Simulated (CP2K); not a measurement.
# HBr (hydrogen bromide) at BLYP/DZVP-MOLOPT-SR-GTH (core potential, NVT dynamics, ngrids 4, thermostat CSVR)

We compute molecular dynamics of HBr (hydrogen bromide). 

The calculation is run with CP2K 2026.2.

**What is known from experiment.**

Compiled equilibrium bond lengths of gaseous HBr are 0.1414 nm from spectroscopy [12] and 1.4145 Å from microwave spectroscopy [14]; a bond length of 1.41 Å is also tabulated [13]. Rotational constants were obtained from infrared line positions of the gas in an absorption cell, with a grating spectrometer that fully separated the lines of the two bromine isotopes [8]. For H⁷⁹Br, B₀ is 8.3516 ± 0.0001 cm⁻¹ and B₁ is 8.1190 ± 0.0001 cm⁻¹; for H⁸¹Br they are 8.3490 ± 0.0002 and 8.1165 ± 0.0002 cm⁻¹ [8]. The derived equilibrium constant of H⁷⁹Br, Bₑ = 8.4678 ± 0.0001 cm⁻¹ [8], is the one that corresponds to a calculated minimum-energy geometry. A compiled B of 8.46 cm⁻¹ [7] lies close to this equilibrium constant and well above B₀. The same infrared study places the fundamental of H⁷⁹Br at 2558.939 ± 0.001 cm⁻¹, and the first overtone at 5027.378 cm⁻¹ for H⁷⁹Br and 5026.636 cm⁻¹ for H⁸¹Br [8]. It also quotes a third overtone of H⁷⁹Br at 9694.495 cm⁻¹ from earlier photographic work [8]. Anharmonic analysis of the band centres gives a harmonic frequency ωₑ of 2649.855 cm⁻¹ for H⁷⁹Br [8]. Anharmonicity thus lowers the fundamental by about 91 cm⁻¹, and a harmonic calculation belongs beside ωₑ. Of the compiled stretching frequencies, 2558 cm⁻¹ for the vapour [18] matches the fundamental and 2650 cm⁻¹ [12] the harmonic value.

The compiled dissociation energies are 87.5 kcal/mol at 298 K [1], 87 kcal/mol [3] and 362 kJ/mol [2], which agree to within about 4 kJ/mol. A static well depth computed without spin-orbit coupling lies higher than the dissociation energy at absolute zero for two reasons: the zero-point energy of the molecule takes away about 16 kJ/mol, and the spin-orbit stabilisation of the free bromine atom about 15 kJ/mol more. At 298 K, thermal enthalpy restores about 4 kJ/mol. The enthalpy of formation of the gas from the elements is compiled as −36.2 kJ/mol [4, 5] and as −8.66 kcal/mol [6], the same value in different units; at 298 K the reference state of bromine is the liquid, so a calculation that starts from gaseous Br₂ must also include its vaporisation. The permanent dipole moment is compiled as 2.74 × 10⁻³⁰ C m [9], 0.82 D [10] and 0.827 D [11], which agree to about one per cent. Mean polarisability volumes are 3.49 Å³ from molar refraction [16], 3.58 × 10⁻²⁴ cm³ in an older compilation [15] and 3.61 × 10⁻²⁴ cm³ [17]; 1 Å³ equals 10⁻²⁴ cm³, so these values span 0.12 Å³. For the deuterated molecule DBr, the magnitude of the ⁷⁹Br nuclear quadrupole coupling is compiled as 533 MHz [19]. Comparison with a computed electric field gradient also requires the quadrupole moment of the ⁷⁹Br nucleus.

Sources

[1] a printed reference work, on bond dissociation energies of gaseous molecules
[2] a printed reference work, on chemical bonds, bond energies and intermolecular forces
[3] a printed reference work, on electronegativity, bond polarity and oxidation numbers
[4] a printed reference work, on thermochemical and physical properties of inorganic compounds
[5] a printed reference work, on standard thermodynamic data of elements and compounds
[6] a printed reference work, on heats and free energies of formation of compounds
[7] a printed reference work, on rotational energy levels and spectroscopy of linear molecules
[8] "Infrared Spectrum of Hydrobromic Aid" (1960, doi:10.6028/jres.064A.039)
[9] a printed reference work, on preparation and properties of halogens and hydrogen halides
[10] a printed reference work, on bond lengths and dipole moments of small molecules
[11] a printed reference work, on permittivity and dipole moments of gases
[12] a printed reference work, on molecular spectroscopy data for small molecules
[13] a printed reference work, on bond energies and bond lengths of simple molecules
[14] a printed reference work, on bond lengths and angles of gas-phase inorganic molecules
[15] a printed reference work, on heats of formation and intermolecular forces of molecules
[16] a printed reference work, on dipole moments and polarizabilities of small molecules
[17] a printed reference work, on molecular dipole moments, polarizabilities and electron affinities
[18] a printed reference work, on XH stretching frequencies of simple hydrides
[19] a printed reference work, on nuclear quadrupole coupling in diatomic halides

The runs below aren't set against these values.

## Step 1: The molecule

HBr has 2 atoms, charge 0, and is taken as a singlet. SMILES: `Br`. The shape is that of a PBE0-D4/def2-TZVP optimisation. The run starts from this shape.

Bond lengths: Br1–H2 1.420 Å.

## Step 2: A short trajectory at BLYP/DZVP-MOLOPT-SR-GTH (core potential, NVT dynamics, ngrids 4, thermostat CSVR)

File mol.inp:

```
&GLOBAL
    PROJECT_NAME mol
    RUN_TYPE MD
    PRINT_LEVEL LOW
    SEED 8784
&END GLOBAL

&FORCE_EVAL
    METHOD QUICKSTEP
    &DFT
        BASIS_SET_FILE_NAME BASIS_MOLOPT
        POTENTIAL_FILE_NAME GTH_POTENTIALS
        CHARGE 0
        MULTIPLICITY 1
        &QS
            METHOD GAPW
            EPS_DEFAULT 1.0E-10
        &END QS
        &MGRID
            CUTOFF 230
            REL_CUTOFF 50
            NGRIDS 4
        &END MGRID
        &POISSON
            PERIODIC NONE
            POISSON_SOLVER WAVELET
        &END POISSON
        &SCF
            SCF_GUESS ATOMIC
            EPS_SCF 1.0E-06
            MAX_SCF 40
            &OT ON
                MINIMIZER DIIS
                PRECONDITIONER FULL_ALL
            &END OT
            &OUTER_SCF
                EPS_SCF 1.0E-06
                MAX_SCF 5
            &END OUTER_SCF
        &END SCF
        &XC
            &XC_FUNCTIONAL
                &GGA_X_B88
                &END GGA_X_B88
                &GGA_C_LYP
                &END GGA_C_LYP
            &END XC_FUNCTIONAL
        &END XC
        &PRINT
            &MOMENTS
                PERIODIC F
                REFERENCE COM
                MAX_MOMENT 1
            &END MOMENTS
            &MULLIKEN OFF
            &END MULLIKEN
            &HIRSHFELD OFF
            &END HIRSHFELD
        &END PRINT
    &END DFT
    &SUBSYS
        &CELL
            ABC [angstrom] 7.6 7.6 7.6
            PERIODIC NONE
        &END CELL
        &COORD
            Br    -0.603220     0.217960    -0.305050
            H      0.603220    -0.217960     0.305050
        &END COORD
        &TOPOLOGY
            &CENTER_COORDINATES
            &END CENTER_COORDINATES
        &END TOPOLOGY
        &KIND Br
            BASIS_SET DZVP-MOLOPT-SR-GTH-q7
            POTENTIAL GTH-BLYP-q7
        &END KIND
        &KIND H
            BASIS_SET DZVP-MOLOPT-SR-GTH-q1
            POTENTIAL GTH-BLYP-q1
        &END KIND
    &END SUBSYS
&END FORCE_EVAL

&MOTION
    &MD
        ENSEMBLE NVT
        STEPS 25
        TIMESTEP 0.5
        TEMPERATURE 500
        &THERMOSTAT
            TYPE CSVR
            REGION GLOBAL
            &CSVR
                TIMECON [fs] 50
            &END CSVR
        &END THERMOSTAT
    &END MD
    &PRINT
        &TRAJECTORY
            &EACH
                MD 1
            &END EACH
        &END TRAJECTORY
        &FORCES ON
            &EACH
                MD 1
            &END EACH
        &END FORCES
        &RESTART OFF
        &END RESTART
        &RESTART_HISTORY OFF
        &END RESTART_HISTORY
    &END PRINT
&END MOTION
```

The run is started by

```
$ OMP_NUM_THREADS=2 cp2k.psmp mol.inp > mol.out
```

Log:

```text
CP2K| version string:                                       CP2K version 2026.2
 CP2K| Input file name                                                   mol.inp

 GLOBAL| Basis set file name                                        BASIS_MOLOPT
 GLOBAL| Potential file name                                      GTH_POTENTIALS
 GLOBAL| Coordinate file name                                      __STD_INPUT__
 GLOBAL| Method name                                                        CP2K
 GLOBAL| Project name                                                        mol
 GLOBAL| Run type                                                             MD
 GLOBAL| FFT library                                                       FFTW3
 GLOBAL| Diagonalization library                                       ScaLAPACK
 GLOBAL| Global print level                                                  LOW
 GLOBAL| Total number of message passing processes                             1
 GLOBAL| Number of threads for this process                                    2
 GLOBAL| CPU model name                          AMD EPYC 7R43 64-Core Processor

 GENERATE|  Preliminary Number of Bonds generated:                             0
 GENERATE|  Achieved consistency in connectivity generation.

 TOTAL NUMBERS AND MAXIMUM NUMBERS

  Total number of            - Atomic kinds:                                   2
                             - Atoms:                                          2
                             - Shell sets:                                     2
                             - Shells:                                         8
                             - Primitive Cartesian functions:                  9
                             - Cartesian basis functions:                     19
                             - Spherical basis functions:                     18

  Maximum angular momentum of- Orbital basis functions:                        2
                             - Local part of the GTH pseudopotential:          2
                             - Non-local part of the GTH pseudopotential:      4

 SCF PARAMETERS         Density guess:                                    ATOMIC
                        --------------------------------------------------------
                        max_scf:                                              40
                        max_scf_history:                                       0
                        max_diis:                                              4
                        --------------------------------------------------------
                        eps_scf:                                        1.00E-06
                        eps_scf_history:                                0.00E+00
                        eps_diis:                                       0.00E+00
                        eps_eigval:                                     1.00E-05
                        --------------------------------------------------------
                        level_shift [a.u.]:                             0.000000
                        --------------------------------------------------------
                        Outer loop SCF in use
                        No variables optimised in outer loop
                        eps_scf                                         1.00E-06
                        max_scf                                                5
                        No outer loop optimization
                        step_size                                       5.00E-01

 MD_PAR| Molecular dynamics protocol (MD input parameters)
 MD_PAR| Ensemble type                                                       NVT
 MD_PAR| Number of time steps                                                 25
 MD_PAR| Time step [fs]                                                 0.500000
 MD_PAR| Temperature [K]                                              500.000000
 MD_PAR| Temperature tolerance [K]                                      0.000000
 MD_PAR| Print MD information every                                    1 step(s)
 MD_PAR| File type   Print frequency [steps]                          File names
 MD_PAR| Coordinates          1                                    mol-pos-1.xyz
 MD_PAR| Velocities           1                                    mol-vel-1.xyz
 MD_PAR| Energies             1                                       mol-1.ener
 MD_PAR| Dump                20                                    mol-1.restart

[... 76 lines left out ...]
  Exchange-correlation energy:                                 -2.88056814864578
[... 64 lines left out ...]
  *** SCF run converged in     6 steps ***
[... 26 lines left out ...]
  Dipoles are based on the traditional operator.
[... 72 lines left out ...]
  Total energy:                                               -13.96083884220512
[... 73 lines left out ...]
  Core Hamiltonian energy:                                      6.64449288698540
[... 16 lines left out ...]
  Dipole moment [Debye]
[... 72 lines left out ...]
  outer SCF iter =    1 RMS gradient =   0.29E-06 energy =        -13.9609799798
[... 72 lines left out ...]
  Hartree energy:                                              11.20544432130247
[... 60 lines left out ...]
  Step     Update method      Time    Convergence         Total energy    Change
[... 28 lines left out ...]
  outer SCF loop converged in   1 iterations or    5 steps
[... 71 lines left out ...]
  Exchange-correlation energy:                                 -2.87585199875738
[... 67 lines left out ...]
  *** SCF run converged in     5 steps ***
[... 26 lines left out ...]
  Dipoles are based on the traditional operator.
[... 71 lines left out ...]
  Total energy:                                               -13.96154940548877
[... 72 lines left out ...]
  Core Hamiltonian energy:                                      6.60515870346310
[... 16 lines left out ...]
  Dipole moment [Debye]
[... 72 lines left out ...]
  outer SCF iter =    1 RMS gradient =   0.58E-06 energy =        -13.9611524132
[... 71 lines left out ...]
  Hartree energy:                                              11.23206774544441
[... 60 lines left out ...]
  Step     Update method      Time    Convergence         Total energy    Change
[... 28 lines left out ...]
  outer SCF loop converged in   1 iterations or    5 steps
[... 72 lines left out ...]
  Exchange-correlation energy:                                 -2.86355381630163
[... 67 lines left out ...]
  *** SCF run converged in     5 steps ***
[... 26 lines left out ...]
  Dipoles are based on the traditional operator.
[... 71 lines left out ...]
  Total energy:                                               -13.96069281600278
[... 73 lines left out ...]
  Core Hamiltonian energy:                                      6.59504440333459
[... 16 lines left out ...]
  Dipole moment [Debye]
[... 72 lines left out ...]
  outer SCF iter =    1 RMS gradient =   0.46E-06 energy =        -13.9611045365
[... 71 lines left out ...]
  Hartree energy:                                              11.22648842002454
[... 60 lines left out ...]
  Step     Update method      Time    Convergence         Total energy    Change
[... 27 lines left out ...]
  outer SCF loop converged in   1 iterations or    4 steps
[... 72 lines left out ...]
  Exchange-correlation energy:                                 -2.87278509612702
[... 67 lines left out ...]
  *** SCF run converged in     5 steps ***
[... 26 lines left out ...]
  Dipoles are based on the traditional operator.
[... 70 lines left out ...]
  Total energy:                                               -13.96144883707588
[... 73 lines left out ...]
  Core Hamiltonian energy:                                      6.63763569449778
[... 16 lines left out ...]
  Dipole moment [Debye]
[... 28 lines left out ...]
 Number of orbital functions:                                                 18
 Number of independent orbital functions:                                     18

 SCF WAVEFUNCTION OPTIMIZATION

  ----------------------------------- OT ---------------------------------------
  Minimizer      : DIIS                : direct inversion
                                         in the iterative subspace
                                         using   7 DIIS vectors
                                         safer DIIS on
  Preconditioner : FULL_ALL            : diagonalization, state selective
  Precond_solver : DEFAULT
  stepsize       :    0.15000000                  energy_gap     :    0.08000000
  eps_taylor     :   0.10000E-15                  max_taylor     :             4
  ----------------------------------- OT ---------------------------------------

  Step     Update method      Time    Convergence         Total energy    Change
  ------------------------------------------------------------------------------
     1 OT DIIS     0.15E+00    0.3     0.00018688       -13.9610008851 -1.40E+01
     2 OT DIIS     0.15E+00    0.3     0.00006438       -13.9610011249 -2.40E-07
     3 OT DIIS     0.15E+00    0.3     0.00001845       -13.9610011575 -3.26E-08
     4 OT DIIS     0.15E+00    0.3     0.00000348       -13.9610011597 -2.20E-09
     5 OT DIIS     0.15E+00    0.3     0.00000073       -13.9610011597 -7.13E-11

  *** SCF run converged in     5 steps ***

  Electronic density on regular grids:         -7.9865265740        0.0134734260
  Core density on regular grids:                6.9999999989       -1.0000000011
  Hard and soft densities (Lebedev):           -5.3848569124       -5.3713834847
  Total Rho_soft + Rho1_hard - Rho1_soft       -8.0000000016
  Total charge density (r-space):              -1.0000000027
  Total Rho_soft + Rho0_soft (g-space):        -0.0000000063

  Overlap energy of the core charge distribution:               0.00000171025940
  Self energy of the core charge distribution:                -29.05576355270945
  Core Hamiltonian energy:                                      6.64211463391411
  Hartree energy:                                              11.20339108579777
  Exchange-correlation energy:                                 -2.88120472563690

  GAPW| Exc from hard and soft atomic rho1:                    -0.00990977030644
  GAPW| local Eh = 1 center integrals:                          0.14036945895096

  Total energy:                                               -13.96100115973054

  outer SCF iter =    1 RMS gradient =   0.73E-06 energy =        -13.9610011597
  outer SCF loop converged in   1 iterations or    5 steps

 ELECTRIC/MAGNETIC MOMENTS
  Reference Point [Bohr]              6.06934090      7.58253351      6.61867646
  Charges
    Electronic=     -8.00000000    Core=     8.00000000    Total=     0.00000000
  Dipoles are based on the traditional operator.
  Dipole moment [Debye]
    X=  0.5717873E+00 Y= -0.1188776E+00 Z=  0.2972184E+00  Total=      0.6552949

 ENERGY| Total FORCE_EVAL ( QS ) energy [hartree]            -13.961001159734753

 MD| ***************************************************************************
 MD| Step number                                                              25
 MD| Time [fs]                                                         12.500000
 MD| Conserved quantity [hartree]                            -0.139603048512E+02
 MD| ---------------------------------------------------------------------------
 MD|                                          Instantaneous             Averages
 MD| CPU time per MD step [s]                      1.702513             1.968557
 MD| Energy drift per atom [K]           0.447453294784E+00  -0.592008831483E-01
 MD| Potential energy [hartree]         -0.139610011597E+02  -0.139611529993E+02
 MD| Kinetic energy [hartree]            0.989420623951E-03   0.102036828319E-02
 MD| Temperature [K]                             624.867898           644.412871
 MD| ***************************************************************************
 MD| Estimated peak process memory after this step [MiB]                     351

 MEMORY| Estimated peak process memory [MiB]                                 351

 -------------------------------------------------------------------------------
 -                                                                             -
 -                                T I M I N G                                  -
 -                                                                             -
 -------------------------------------------------------------------------------
 SUBROUTINE                       CALLS  ASD         SELF TIME        TOTAL TIME
                                MAXIMUM       AVERAGE  MAXIMUM  AVERAGE  MAXIMUM
 CP2K                                 1  1.0    0.017    0.017   49.362   49.362
 qs_mol_dyn_low                       1  2.0    0.006    0.006   49.221   49.221
 qs_forces                           26  4.0    0.002    0.002   49.107   49.107
 velocity_verlet                     25  3.0    0.005    0.005   44.987   44.987
 qs_energies                         26  5.0    0.003    0.003   42.282   42.282
 rebuild_ks_matrix                  156  8.4    0.001    0.001   42.122   42.122
 qs_ks_build_kohn_sham_matrix       156  9.4    0.039    0.039   42.121   42.121
 scf_env_do_scf                      26  6.0    0.002    0.002   40.922   40.922
 qs_ks_update_qs_env                156  7.9    0.002    0.002   35.339   35.339
 scf_env_do_scf_inner_loop          130  6.9    0.017    0.017   33.496   33.496
 fft_wrap_pw1pw2                   3146 12.7    0.054    0.054   22.030   22.030
 qs_vxc_create                      156 10.4    0.008    0.008   21.783   21.783
 xc_vxc_pw_create                   156 11.4    0.461    0.461   21.775   21.775
 fft_wrap_pw1pw2_120               2210 13.9    0.864    0.864   21.120   21.120
 xc_rho_set_and_dset_create         156 12.4    0.368    0.368   13.971   13.971
 -------------------------------------------------------------------------------

 -------------------------------------------------------------------------------
```

Run time: 51 s. Hardware: 2 threads of AMD EPYC 7R43 (Zen 3), shared host; peak memory 0.33 GiB.

Step by step:

```csv
step,potential energy change (eV),largest force (eV/Å),temperature (K)
0,0.0000,0.8843,500
2,0.0071,1.0938,176
4,0.0032,0.9851,214
6,-0.0082,0.5705,605
8,-0.0143,0.0265,940
10,-0.0074,0.5537,664
12,0.0048,0.9011,298
14,0.0123,1.0500,211
16,0.0111,1.0274,402
18,-0.0001,0.7826,978
20,-0.0119,0.3295,1248
22,-0.0135,0.2098,1188
24,-0.0032,0.7755,926
25,0.0027,0.9696,625
```

## Step 3: What came out

Level: BLYP/DZVP-MOLOPT-SR-GTH (core potential, NVT dynamics, ngrids 4, thermostat CSVR).

| quantity | value |
| --- | --- |
| potential energy of the last frame | -13.96100 Eh |

The run spans only 12 fs, too short to be equilibrated. The temperature averages 781 K over its second half, against 500 K at the start.
